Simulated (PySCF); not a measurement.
**CaH (SMILES [CaH]): UCCSDT/STO-3G**

Aim: the energy change on altering one bond length of CaH at UCCSDT/STO-3G, from 2 runs. 

Program for the calculation: PySCF 2.14.0.

10 further runs of the same task are left out: 10 set aside as unsound or not needed.

**What is known from experiment.**

**Q: Where do the lowest electronic transitions lie?**
A: Laser-induced fluorescence on a cryogenic buffer-gas beam puts the 0-0 line to $A\,^2\Pi_{1/2}$ ($J'=1/2$) at $431.274552$ THz and that to $B\,^2\Sigma^+$ ($N'=0$) at $472.026689$ THz, each within $0.00006$ THz [1]. Both are single lines from the $N''=1$, $J''=3/2$, $F''=2$ level of $X\,^2\Sigma^+$, with the hyperfine structure of the upper states unresolved [1]. They are therefore not band origins.

**Q: What are the vibrational spacings?**
A: Differences between lines of the same experiment give $37.7718$ THz for $v=0$ to $1$ in the ground state and $36.6249$ THz for $v=1$ to $2$, both at $N=1$ [1]. The $v=0$ to $1$ spacing is $38.8393$ THz in $A\,^2\Pi_{1/2}$ and $37.3022$ THz in $B\,^2\Sigma^+$ [1]. A compiled harmonic frequency for the ground state of $^{40}\mathrm{Ca}^{1}\mathrm{H}$ is $1299\ \mathrm{cm^{-1}}$ [3]. This is the number to set beside a harmonic calculation, since anharmonicity lowers the first measured spacing by about $40\ \mathrm{cm^{-1}}$.

**Q: What is known of the geometry?**
A: The compiled equilibrium bond length, from molecular spectroscopy, is $2.0020$ Å [3]. Millimetre-wave absorption, on metal vapour reacted with hydrogen atoms, gives a compiled rotational constant $B_0 = 126.7729$ GHz for the main isotopologue [4]. $B_0$ includes zero-point motion and lies about 1% below the constant of the equilibrium structure.

**Q: What is the enthalpy of formation?**
A: Compiled values for the gas, formed from the elements, are $54.7$ kcal/mol at $298.15$ K and $55$ kcal/mol at 0 K [2].

**Q: What are the electron $g$ values?**
A: The compiled values are $g_\parallel - 2 = (13 \pm 4)\times10^{-4}$ and $g_\perp - 2 = (-34 \pm 4)\times10^{-4}$ [5]. They probably come from electron spin resonance of matrix-isolated molecules rather than of the free gas, so a small matrix shift may be included. They are counted from exactly 2, so a calculated shift from the free-electron value needs about $23\times10^{-4}$ added before comparison.

Sources

[1] "Probing the limits of optical cycling in a predissociative diatomic molecule" (2023, arXiv:2306.01184)
[2] a printed reference work, on thermochemical properties of cadmium and calcium compounds
[3] a printed reference work, on spectroscopic constants of diatomic molecules
[4] a printed reference work, on millimeter-wave rotational spectroscopy of metal-containing small molecules
[5] a printed reference work, on relativistic calculation of molecular electronic g-tensors

The runs below aren't set against these values.

## 1. The molecule

CaH: 2 atoms, total charge 0, spin state doublet. As SMILES, `[CaH]`. The shape is that of a PBE0-D4/def2-TZVP optimisation.

Bond lengths: Ca1–H2 1.990 Å.

## 2. A single-point energy at UCCSDT/STO-3G

The input, input.py:

```python
from pyscf import gto, cc

mol = gto.Mole()
mol.atom = [
    ('Ca', (0.000000, 0.000000, 0.020040)),
    ('H', (-0.000000, -0.000000, 2.009840)),
]
mol.basis = 'sto-3g'
mol.verbose = 4
mol.spin = 1
mol.max_memory = 1860
mol.build()

hf = mol.UHF()
hf.conv_tol = 1e-10
hf.kernel()
if not hf.converged:
    hf = hf.newton().run(hf.mo_coeff, hf.mo_occ)

mycc = cc.CCSDT(hf, frozen=5)
mycc.kernel()
energy = mycc.e_tot
print(f'total energy: {energy:.8f} hartree')
```

Started as:

```bash
$ OMP_NUM_THREADS=1 python input.py
```

What it wrote:

```text
PySCF version 2.14.0

[INPUT] num. atoms = 2
[INPUT] num. electrons = 21
[INPUT] charge = 0
[INPUT] spin (= nelec alpha-beta = 2S) = 1
[INPUT] symmetry False subgroup None
[INPUT] Mole.unit = angstrom
[INPUT] Symbol           X                Y                Z      unit          X                Y                Z       unit  Magmom
[INPUT]  1 Ca     0.000000000000   0.000000000000   0.020040000000 AA    0.000000000000   0.000000000000   0.037870111536 Bohr   0.0
[INPUT]  2 H      0.000000000000   0.000000000000   2.009840000000 AA    0.000000000000   0.000000000000   3.798047154196 Bohr   0.0

nuclear repulsion = 5.31889849150669
number of shells = 8
number of NR pGTOs = 42
number of NR cGTOs = 14
basis = sto-3g
ecp = {}

[... 57 lines left out ...]
converged SCF energy = -670.485481597206  <S^2> = 0.78708288  2S+1 = 2.0367453
[... 17 lines left out ...]
WARN: A large `blksize_v_aaa` is being used, which may cause large memory consumption
[... 3 lines left out ...]
WARN: A large `blksize_v_aab` is being used, which may cause large memory consumption
[... 11 lines left out ...]
Init t2, MP2 energy = -0.0176969650107457
[... 12 lines left out ...]
UCCSDT converged
[... 3 lines left out ...]
total energy: -670.51621996 hartree
```

It took 1 s on 1 thread of Arm Neoverse V1, shared host; peak memory 0.12 GiB.

## 3. The distorted shape, same level

The input, run.py:

```python
from pyscf import gto, scf, cc

mol = gto.M(
    atom='''
Ca     0.000000     0.000000    -2.367760
H      0.000000     0.000000     2.009840
''',
    charge=0,
    verbose=4,
    spin=1,
    basis='sto-3g',
    max_memory=1860,
)

myscf = scf.UHF(mol)
myscf.conv_tol = 1e-10
myscf.kernel()
if not myscf.converged:
    myscf = myscf.newton().run(myscf.mo_coeff, myscf.mo_occ)

mycc = cc.CCSDT(myscf, frozen=5)
mycc.kernel()
energy = mycc.e_tot
print('Final energy', energy)
```

Started as:

```bash
$ OMP_NUM_THREADS=1 python run.py
```

What it wrote:

```text
PySCF version 2.14.0

[INPUT] num. atoms = 2
[INPUT] num. electrons = 21
[INPUT] charge = 0
[INPUT] spin (= nelec alpha-beta = 2S) = 1
[INPUT] symmetry False subgroup None
[INPUT] Mole.unit = angstrom
[INPUT] Symbol           X                Y                Z      unit          X                Y                Z       unit  Magmom
[INPUT]  1 Ca     0.000000000000   0.000000000000  -2.367760000000 AA    0.000000000000   0.000000000000  -4.474417928700 Bohr   0.0
[INPUT]  2 H      0.000000000000   0.000000000000   2.009840000000 AA    0.000000000000   0.000000000000   3.798047154196 Bohr   0.0

nuclear repulsion = 2.41765904111842
number of shells = 8
number of NR pGTOs = 42
number of NR cGTOs = 14
basis = sto-3g
ecp = {}

[... 57 lines left out ...]
converged SCF energy = -670.455495532468  <S^2> = 0.75031955  2S+1 = 2.0003195
[... 17 lines left out ...]
WARN: A large `blksize_v_aaa` is being used, which may cause large memory consumption
[... 3 lines left out ...]
WARN: A large `blksize_v_aab` is being used, which may cause large memory consumption
[... 11 lines left out ...]
Init t2, MP2 energy = -0.0198645091912312
[... 12 lines left out ...]
UCCSDT converged
[... 3 lines left out ...]
Final energy -670.4883918986585
```

Wall time 0.93 s (1 thread of Arm Neoverse V1, shared host); peak memory 0.1 GiB.

## 4. Summary of results

At UCCSDT/STO-3G, 5 core orbitals frozen:

```
                                                                   quantity          value
                                                  first shape: total energy  -670.51622 Eh
                          first shape: dipole moment (Hartree–Fock density)         1.66 D
    first shape: HOMO energy (Hartree–Fock orbitals) (highest over α and β)       -4.24 eV
     first shape: LUMO energy (Hartree–Fock orbitals) (lowest over α and β)        4.16 eV
                   first shape: correlation energy (5 core orbitals frozen)      -30.7 mEh
                             first shape: ⟨S²⟩ of the reference determinant          0.787
                                                 first shape: T1 diagnostic          0.014
                                              distorted shape: total energy  -670.48839 Eh
                      distorted shape: dipole moment (Hartree–Fock density)         0.00 D
distorted shape: HOMO energy (Hartree–Fock orbitals) (highest over α and β)       -4.05 eV
 distorted shape: LUMO energy (Hartree–Fock orbitals) (lowest over α and β)        5.57 eV
               distorted shape: correlation energy (5 core orbitals frozen)      -32.9 mEh
                         distorted shape: ⟨S²⟩ of the reference determinant          0.750
                                             distorted shape: T1 diagnostic          0.002
         energy change with the Ca1–H2 bond stretched from 1.990 to 4.378 Å       0.757 eV
```

In words: With the Ca1–H2 bond stretched from 1.990 to 4.378 Å the energy rises by 0.76 eV (73.1 kJ/mol). The first shape isn't relaxed at this level, so the change isn't measured from a minimum. The minimal basis adds a large error of its own.
